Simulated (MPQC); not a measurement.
**C3H4 (allene) at HF/def2-TZVP**

Aim: the vertical singlet–triplet gap of C3H4 (allene) at HF/def2-TZVP, from 2 runs. 

The results are computed with MPQC 2.3.1.

2 further runs of the same task are left out: 2 that didn't finish.

**What is known from experiment.**

**Q: What is the geometry of the gas-phase molecule?**
A: Electron diffraction combined with infrared data gives equilibrium lengths of 1.3082 ± 0.001 Å for C=C and 1.076 ± 0.003 Å for C–H, with an equilibrium H–C–H angle of 118.2 ± 0.5° [2]. The thermally averaged r_g lengths at room temperature are 1.3129 ± 0.0009 Å and 1.102 ± 0.002 Å [2]. An optimised structure belongs beside the equilibrium set, since vibrational averaging lengthens C–H by 0.026 Å. The zero-point average angle, 118.3 ± 0.3° [2], agrees with the equilibrium one.

**Q: How much energy removes one electron?**
A: A reference work gives an adiabatic ionisation energy of 9.65 eV [4], slightly below the usual value of roughly 9.7 eV.

**Q: What is known of double ionisation?**
A: Electron-pair coincidence spectra of an effusive gas beam, taken with 40.8 and 100 eV photons, place the vertical energy of the first band at about 28.5 eV [3]. With the help of calculations, a substructure at 27.7 eV is assigned to the lowest triplet state of the dication, one at 28.6 eV to the lowest singlet and one at 29.5 eV to the second singlet [3]. Earlier charge-exchange experiments, quoted in the same paper, gave 28.2 ± 0.3 eV for the expected triplet ground state [3]. That agrees with the band as a whole but lies 0.5 eV above the substructure assigned to the triplet.

**Q: Where does triple ionisation begin?**
A: With 100 eV photons, the valence signal rises without structure from a possible onset near 50 eV, uncertain by almost 2 eV [3]. This is a threshold estimate, not a vertical energy.

**Q: Which thermochemical values are available?**
A: Reference works give a formation enthalpy of 191.3 kJ/mol for the ideal gas at 298 K [1] and a gas-phase proton affinity of 186.3 kcal/mol [5]. The latter belongs to an older scale, and later evaluations are about 1 kcal/mol lower.

Sources

[1] a printed reference work, on hydrocarbon photochemistry in outer planet atmospheres
[2] a printed reference work, on gas-phase structures of small organic molecules
[3] "Single photon double and triple ionisation of allene" (2021, arXiv:2108.12671)
[4] a printed reference work, on ionization energies and electron affinities of organic molecules
[5] a printed reference work, on ion-molecule reactions and isomeric ion reactivity

The runs below aren't set against these values.

### 1 Starting point

C3H4: 7 atoms, total charge 0, spin state singlet. As SMILES, `C=C=C`. The shape is that of a PBE0-D4/def2-TZVP optimisation.

Bond lengths: C1–C2 1.299 Å, C2–C3 1.299 Å, C1–H4 1.085 Å, C1–H5 1.085 Å, C3–H6 1.085 Å, C3–H7 1.085 Å. Angles: C1–C2–C3 180.0°, C2–C1–H4 121.1°, C2–C1–H5 121.1°, C2–C3–H6 121.1°, C2–C3–H7 121.1°, H4–C1–H5 117.7°, H6–C3–H7 117.7°.

### 2 A single-point energy at HF/def2-TZVP

File job.in:

```
molecule<Molecule>: (
  symmetry = c1
  unit = angstrom
  { atoms geometry } = {
    C  [ -1.043070       0.330920      -0.700490 ]
    C  [ 0.000000       0.000000       0.000000 ]
    C  [ 1.043060      -0.330920       0.700500 ]
    H  [ -1.944480      -0.272700      -0.684250 ]
    H  [ -1.042610       1.220370      -1.321810 ]
    H  [ 1.814830      -0.972860       0.288850 ]
    H  [ 1.172270       0.025170       1.717200 ]
  }
)
basis<GaussianBasisSet>: (
  name = "def2-TZVP"
  molecule = $:molecule
  basisdir = "."
  puream = yes
)
mpqc: (
  checkpoint = no
  savestate = no
  restart = no
  do_energy = yes
  do_gradient = no
  optimize = no
  mole<CLHF>: (
    molecule = $:molecule
    basis = $:basis
    total_charge = 0
    memory = 1000000000
    print_evals = yes
    print_npa = yes
    maxiter = 120
    value_accuracy = 1e-08
    guess_wavefunction<CLHF>: (
      molecule = $:molecule
      total_charge = 0
      memory = 1000000000
      value_accuracy = 1e-3
      basis<GaussianBasisSet>: (
        name = "STO-2G"
        molecule = $:molecule
      )
    )
  )
)
```

The basis set def2-TZVP is read from a file made from the Basis Set Exchange's data (not shown).

The run is started by

```console
$ mpqc -o job.out job.in
```

The program printed:

```text
MPQC: Massively Parallel Quantum Chemistry
                                   Version 2.3.1

  Using IntegralV3 by default for molecular integrals evaluation

      CLSCF::init: total charge = 0

      docc = [ 11 ]
      nbasis = 19

  CLSCF::init: total charge = 0

  docc = [ 11 ]
  nbasis = 117

  Molecular formula C3H4

  MPQC options:
    matrixkit     = <ReplSCMatrixKit>
    restart       = no
    checkpoint    = no
    savestate     = no
    do_energy     = yes
    do_gradient   = no
    optimize      = no
    write_pdb     = no
    print_mole    = yes
    print_timings = yes

  SCF::compute: energy accuracy = 1.0000000e-08

  nuclear repulsion energy =   59.4311387505

  integral intermediate storage = 1015841 bytes
  integral cache = 998873711 bytes
  Projecting guess wavefunction into the present basis set

      SCF::compute: energy accuracy = 1.0000000e-03

      nuclear repulsion energy =   59.4311387505

      integral intermediate storage = 30803 bytes
      integral cache = 999966157 bytes
      Starting from core Hamiltonian guess

      Using symmetric orthogonalization.
      n(basis):            19
      Maximum orthogonalization residual = 2.18519
      Minimum orthogonalization residual = 0.158642
      Beginning iterations.  Basis is STO-2G.
      iter     1 energy = -110.7871402249 delta = 3.55990e-01
      iter     2 energy = -111.0461113344 delta = 7.24369e-02
      iter     3 energy = -111.0538326361 delta = 1.52110e-02
      iter     4 energy = -111.0542542874 delta = 3.53670e-03
      iter     5 energy = -111.0543155191 delta = 1.19755e-03

      HOMO is    11   A =  -0.300854
      LUMO is    12   A =   0.348786

      total scf energy = -111.0543155191

      Projecting the guess density.

        The number of electrons in the guess density = 22
        Using symmetric orthogonalization.
        n(basis):           117
        Maximum orthogonalization residual = 7.03719
        Minimum orthogonalization residual = 7.26491e-05
        The number of electrons in the projected density = 21.9424

  Beginning iterations.  Basis is def2-TZVP.
  iter     1 energy = -115.5402811698 delta = 4.70093e-02
  iter     2 energy = -115.8914315476 delta = 3.12122e-02
  iter     3 energy = -115.9063562810 delta = 3.13408e-03
  iter     4 energy = -115.9079745793 delta = 1.18276e-03
  iter     5 energy = -115.9081698904 delta = 3.44782e-04
  iter     6 energy = -115.9082142039 delta = 2.31427e-04
  iter     7 energy = -115.9082148632 delta = 1.84317e-05
  iter     8 energy = -115.9082151246 delta = 8.88360e-06
  iter     9 energy = -115.9082151665 delta = 3.31701e-06
  iter    10 energy = -115.9082151742 delta = 1.73006e-06
  iter    11 energy = -115.9082151748 delta = 6.12441e-07
  iter    12 energy = -115.9082151748 delta = 1.04910e-07
  iter    13 energy = -115.9082151748 delta = 1.17061e-08

  A
        1  -11.25915    2.00000
        2  -11.23485    2.00000
        3  -11.23473    2.00000
        4   -1.07624    2.00000
        5   -0.95965    2.00000
        6   -0.71490    2.00000
        7   -0.63008    2.00000
        8   -0.60830    2.00000
        9   -0.60830    2.00000
       10   -0.37946    2.00000
       11   -0.37946    2.00000
       12    0.15097    0.00000
       13    0.15097    0.00000
       14    0.17018    0.00000
       15    0.18806    0.00000
       16    0.23074    0.00000
       17    0.23074    0.00000
       18    0.26491    0.00000
       19    0.29170    0.00000
       20    0.32270    0.00000
       21    0.32360    0.00000
       22    0.34829    0.00000
       23    0.34829    0.00000
       24    0.48907    0.00000
       25    0.48907    0.00000
       26    0.49337    0.00000
       27    0.57343    0.00000
       28    0.57343    0.00000
       29    0.62029    0.00000
       30    0.62605    0.00000
       31    0.68803    0.00000
       32    0.68803    0.00000
       33    0.69715    0.00000
       34    0.69883    0.00000
       35    0.70031    0.00000
       36    0.82895    0.00000
       37    0.84993    0.00000
       38    0.96800    0.00000
       39    1.03599    0.00000
       40    1.07629    0.00000
       41    1.07629    0.00000
       42    1.11390    0.00000
       43    1.13470    0.00000
       44    1.27079    0.00000
       45    1.27079    0.00000
       46    1.33775    0.00000
       47    1.39069    0.00000
       48    1.51449    0.00000
       49    1.63601    0.00000
       50    1.63601    0.00000
       51    1.73552    0.00000
       52    1.73552    0.00000
       53    1.74326    0.00000
       54    1.79603    0.00000
       55    1.87556    0.00000
       56    1.87556    0.00000
       57    1.91384    0.00000
       58    1.91384    0.00000
       59    1.94873    0.00000
       60    2.08534    0.00000
       61    2.08790    0.00000
       62    2.08790    0.00000
       63    2.14156    0.00000
       64    2.21148    0.00000
       65    2.35960    0.00000
       66    2.43020    0.00000
       67    2.45429    0.00000
       68    2.45429    0.00000
       69    2.58033    0.00000
       70    2.77307    0.00000
       71    2.77307    0.00000
       72    2.78711    0.00000
       73    2.81608    0.00000
       74    2.81608    0.00000
       75    2.82540    0.00000
       76    2.91789    0.00000
       77    2.93392    0.00000
       78    2.93392    0.00000
       79    3.01038    0.00000
       80    3.05741    0.00000
       81    3.06473    0.00000
       82    3.10909    0.00000
       83    3.32923    0.00000
       84    3.32924    0.00000
       85    3.33681    0.00000
       86    3.34844    0.00000
       87    3.35763    0.00000
       88    3.38655    0.00000
       89    3.41543    0.00000
       90    3.41544    0.00000
       91    3.44203    0.00000
       92    3.52712    0.00000
       93    3.52713    0.00000
       94    3.63893    0.00000
       95    3.65370    0.00000
       96    3.65371    0.00000
       97    3.73339    0.00000
       98    3.84255    0.00000
       99    3.88295    0.00000
      100    3.88296    0.00000
      101    4.12372    0.00000
      102    4.22863    0.00000
      103    4.32179    0.00000
      104    4.42877    0.00000
      105    4.42877    0.00000
      106    4.54845    0.00000
      107    4.78919    0.00000
      108    4.78919    0.00000
      109    4.94402    0.00000
      110    5.06087    0.00000
      111    5.30572    0.00000
      112    5.30572    0.00000
      113    5.50969    0.00000
      114    5.64762    0.00000
      115   23.51299    0.00000
      116   23.64444    0.00000
      117   24.51814    0.00000

  HOMO is    11   A =  -0.379455
  LUMO is    12   A =   0.150970

  total scf energy = -115.9082151748
Value of the MolecularEnergy: -115.9082151748

  Function Parameters:
    value_accuracy    = 1.737824e-09 (1.000000e-08) (computed)
    gradient_accuracy = 0.000000e+00 (1.000000e-06)
    hessian_accuracy  = 0.000000e+00 (1.000000e-04)

  Molecule:
    Molecular formula: C3H4
    molecule<Molecule>: (
      symmetry = c1
      unit = "angstrom"
      {  n atoms                        geometry                     }={
         1     C [   -1.0430700000     0.3309200000    -0.7004900000]
         2     C [    0.0000000000     0.0000000000     0.0000000000]
         3     C [    1.0430600000    -0.3309200000     0.7005000000]
         4     H [   -1.9444800000    -0.2727000000    -0.6842500000]
         5     H [   -1.0426100000     1.2203700000    -1.3218100000]
         6     H [    1.8148300000    -0.9728600000     0.2888500000]
         7     H [    1.1722700000     0.0251700000     1.7172000000]
      }
    )
    Atomic Masses:
       12.00000   12.00000   12.00000    1.00783    1.00783
        1.00783    1.00783

  Electronic basis:
    GaussianBasisSet:
      nbasis = 117
      nshell = 49
      nprim  = 84
      name = "def2-TZVP"
  Natural Population Analysis:
     n   atom    charge     ne(S)     ne(P)     ne(D)     ne(F)
      1    C   -0.465750  3.050215  3.402961  0.010535  0.002039
      2    C    0.106409  2.911771  2.971553  0.003535  0.006733
      3    C   -0.465751  3.050216  3.402961  0.010535  0.002039
      4    H    0.206273  0.792602  0.001124
      5    H    0.206272  0.792603  0.001124
      6    H    0.206272  0.792603  0.001124
      7    H    0.206275  0.792601  0.001124

  SCF Parameters:
    maxiter = 120
    density_reset_frequency = 10
    level_shift = 0.000000

  CLSCF Parameters:
    charge = 0
    ndocc = 11
    docc = [ 11 ]

                             CPU  Wall
mpqc:                      40.84 40.84
  NAO:                      0.02  0.02
  calc:                    40.81 40.81
    vector:                40.81 40.81
      density:              0.01  0.01
      evals:                0.08  0.08
      extrap:               0.05  0.05
      fock:                40.21 40.22
        accum:              0.00  0.00
        ao_gmat:           40.19 40.19
        init pmax:          0.00  0.00
        local data:         0.01  0.01
        setup:              0.00  0.00
        sum:                0.00  0.00
        symm:               0.01  0.01
      vector:               0.01  0.01
        density:            0.00  0.00
        evals:              0.00  0.00
        extrap:             0.00  0.00
        fock:               0.01  0.01
          accum:            0.00  0.00
          ao_gmat:          0.01  0.01
          init pmax:        0.00  0.00
          local data:       0.00  0.00
          setup:            0.00  0.00
          sum:              0.00  0.00
          symm:             0.00  0.00
  input:                    0.01  0.01
```

Wall time 41 s (1 thread of Arm Neoverse V1, shared host); peak memory 0.49 GiB.

### 3 The triplet, same level

File job.in:

```
molecule<Molecule>: (
    symmetry = c1
    unit = angstrom
    { atoms geometry } = {
        C  [ -1.043070     0.330920    -0.700490 ]
        C  [ 0.000000     0.000000     0.000000 ]
        C  [ 1.043060    -0.330920     0.700500 ]
        H  [ -1.944480    -0.272700    -0.684250 ]
        H  [ -1.042610     1.220370    -1.321810 ]
        H  [ 1.814830    -0.972860     0.288850 ]
        H  [ 1.172270     0.025170     1.717200 ]
    }
)
basis<GaussianBasisSet>: (
    name = "def2-TZVP"
    molecule = $:molecule
    basisdir = "."
    puream = yes
)
mpqc: (
    checkpoint = no
    savestate = no
    restart = no
    do_energy = yes
    do_gradient = no
    optimize = no
    mole<UHF>: (
        molecule = $:molecule
        basis = $:basis
        total_charge = 0
        multiplicity = 3
        memory = 1000000000
        print_evals = yes
        print_npa = yes
        maxiter = 120
        value_accuracy = 1e-08
        guess_wavefunction<ExtendedHuckelWfn>: (
            molecule = $:molecule
            total_charge = 0
            multiplicity = 3
            basis<GaussianBasisSet>: (
                name = "STO-3G"
                molecule = $:molecule
            )
        )
    )
)
```

The basis set def2-TZVP is read from a file made from the Basis Set Exchange's data (not shown).

The run is started by

```console
$ mpqc job.in > job.out
```

The program printed:

```text
MPQC: Massively Parallel Quantum Chemistry
                                   Version 2.3.1

  Using IntegralV3 by default for molecular integrals evaluation

  USCF::init: total charge = 0

  alpha = [ 12 ]
  beta  = [ 10 ]

  Molecular formula C3H4

  The following keywords in "job.in" were ignored:
    mpqc:mole:guess_wavefunction:multiplicity

  MPQC options:
    matrixkit     = <ReplSCMatrixKit>
    restart       = no
    checkpoint    = no
    savestate     = no
    do_energy     = yes
    do_gradient   = no
    optimize      = no
    write_pdb     = no
    print_mole    = yes
    print_timings = yes

  SCF::compute: energy accuracy = 1.0000000e-08

  nuclear repulsion energy =   59.4311387505

  Projecting guess wavefunction into the present basis set
      Using symmetric orthogonalization.
      n(basis):            19
      Maximum orthogonalization residual = 2.21595
      Minimum orthogonalization residual = 0.167366
      docc = [ 11]
      socc = [ 0]

      Projecting the guess density.

        The number of electrons in the guess density = 22
        Using symmetric orthogonalization.
        n(basis):           117
        Maximum orthogonalization residual = 7.03719
        Minimum orthogonalization residual = 7.26491e-05
        The number of electrons in the projected density = 21.9853

      Projecting the guess density.

        The number of electrons in the guess density = 22
        The number of electrons in the projected density = 21.9853

  Beginning iterations.  Basis is def2-TZVP.
  iter     1 energy = -111.5546483345 delta = 2.50925e+00
  iter     2 energy = -115.6049483394 delta = 2.50724e+00
  iter     3 energy = -115.7235642043 delta = 6.29138e-03
  iter     4 energy = -115.7393645455 delta = 2.00281e-03
  iter     5 energy = -115.7473328426 delta = 1.68769e-03
  iter     6 energy = -115.7498324898 delta = 5.66157e-04
  iter     7 energy = -115.7526714938 delta = 5.39626e-04
  iter     8 energy = -115.7544546548 delta = 2.78115e-04
  iter     9 energy = -115.7562276871 delta = 2.60852e-04
  iter    10 energy = -115.7585734274 delta = 3.54530e-04
  [... 26 further iterations ...]
  iter    37 energy = -115.7679018954 delta = 1.23088e-06
  iter    38 energy = -115.7679018974 delta = 9.54834e-07
  iter    39 energy = -115.7679018982 delta = 4.32073e-07
  iter    40 energy = -115.7679018989 delta = 3.26125e-07
  iter    41 energy = -115.7679018992 delta = 1.28435e-07
  iter    42 energy = -115.7679018993 delta = 8.82159e-08
  iter    43 energy = -115.7679018994 delta = 6.78790e-08
  iter    44 energy = -115.7679018995 delta = 4.62212e-08
  iter    45 energy = -115.7679018995 delta = 3.45305e-08
  iter    46 energy = -115.7679018995 delta = 2.09948e-08

  <S^2>exact = 2.000000
  <S^2>      = 2.157196

  total scf energy = -115.7679018995
Value of the MolecularEnergy: -115.7679018995

  Function Parameters:
    value_accuracy    = 9.636832e-09 (1.000000e-08) (computed)
    gradient_accuracy = 0.000000e+00 (1.000000e-06)
    hessian_accuracy  = 0.000000e+00 (1.000000e-04)

  Molecule:
    Molecular formula: C3H4
    molecule<Molecule>: (
      symmetry = c1
      unit = "angstrom"
      {  n atoms                        geometry                     }={
         1     C [   -1.0430700000     0.3309200000    -0.7004900000]
         2     C [    0.0000000000     0.0000000000     0.0000000000]
         3     C [    1.0430600000    -0.3309200000     0.7005000000]
         4     H [   -1.9444800000    -0.2727000000    -0.6842500000]
         5     H [   -1.0426100000     1.2203700000    -1.3218100000]
         6     H [    1.8148300000    -0.9728600000     0.2888500000]
         7     H [    1.1722700000     0.0251700000     1.7172000000]
      }
    )
    Atomic Masses:
       12.00000   12.00000   12.00000    1.00783    1.00783
        1.00783    1.00783

  Electronic basis:
    GaussianBasisSet:
      nbasis = 117
      nshell = 49
      nprim  = 84
      name = "def2-TZVP"
  Natural Population Analysis:
     n   atom    charge     ne(S)     ne(P)     ne(D)     ne(F)
      1    C   -0.313610  3.075156  3.225156  0.011331  0.001967
      2    C    0.073548  2.929364  2.986386  0.003255  0.007447
      3    C   -0.436795  3.062466  3.364544  0.008305  0.001480
      4    H    0.171614  0.827260  0.001126
      5    H    0.171613  0.827261  0.001126
      6    H    0.166814  0.831784  0.001401
      7    H    0.166815  0.831784  0.001401

  SCF Parameters:
    maxiter = 120
    density_reset_frequency = 10
    level_shift = 0.250000

  UnrestrictedSCF Parameters:
    charge = 0
    nalpha = 12
    nbeta = 10
    alpha = [ 12 ]
    beta  = [ 10 ]

                          CPU   Wall
mpqc:                  145.10 145.11
  NAO:                   0.02   0.02
  calc:                145.07 145.08
    vector:            145.07 145.08
      density:           0.07   0.07
      evals:             0.57   0.57
      extrap:            0.33   0.33
      fock:            143.47 143.48
  input:                 0.01   0.01
```

Wall time 2.4 min (1 thread of Arm Neoverse V1, shared host); peak memory 0.5 GiB.

### 4 Outcome

Level: HF/def2-TZVP.

| quantity | value |
| --- | --- |
| singlet: total energy | -115.90822 Eh |
| singlet: HOMO energy | -10.33 eV |
| singlet: LUMO energy | 4.11 eV |
| singlet: HOMO–LUMO gap | 14.43 eV |
| triplet: total energy | -115.76790 Eh |
| triplet: ⟨S²⟩ | 2.157 |
| vertical energy of the triplet above the singlet | 3.818 eV |

At this shape the triplet lies 3.82 eV (88 kcal/mol) above the singlet. ⟨S²⟩ (triplet) is 2.16 where a pure triplet has 2.00: the reference is spin-contaminated.
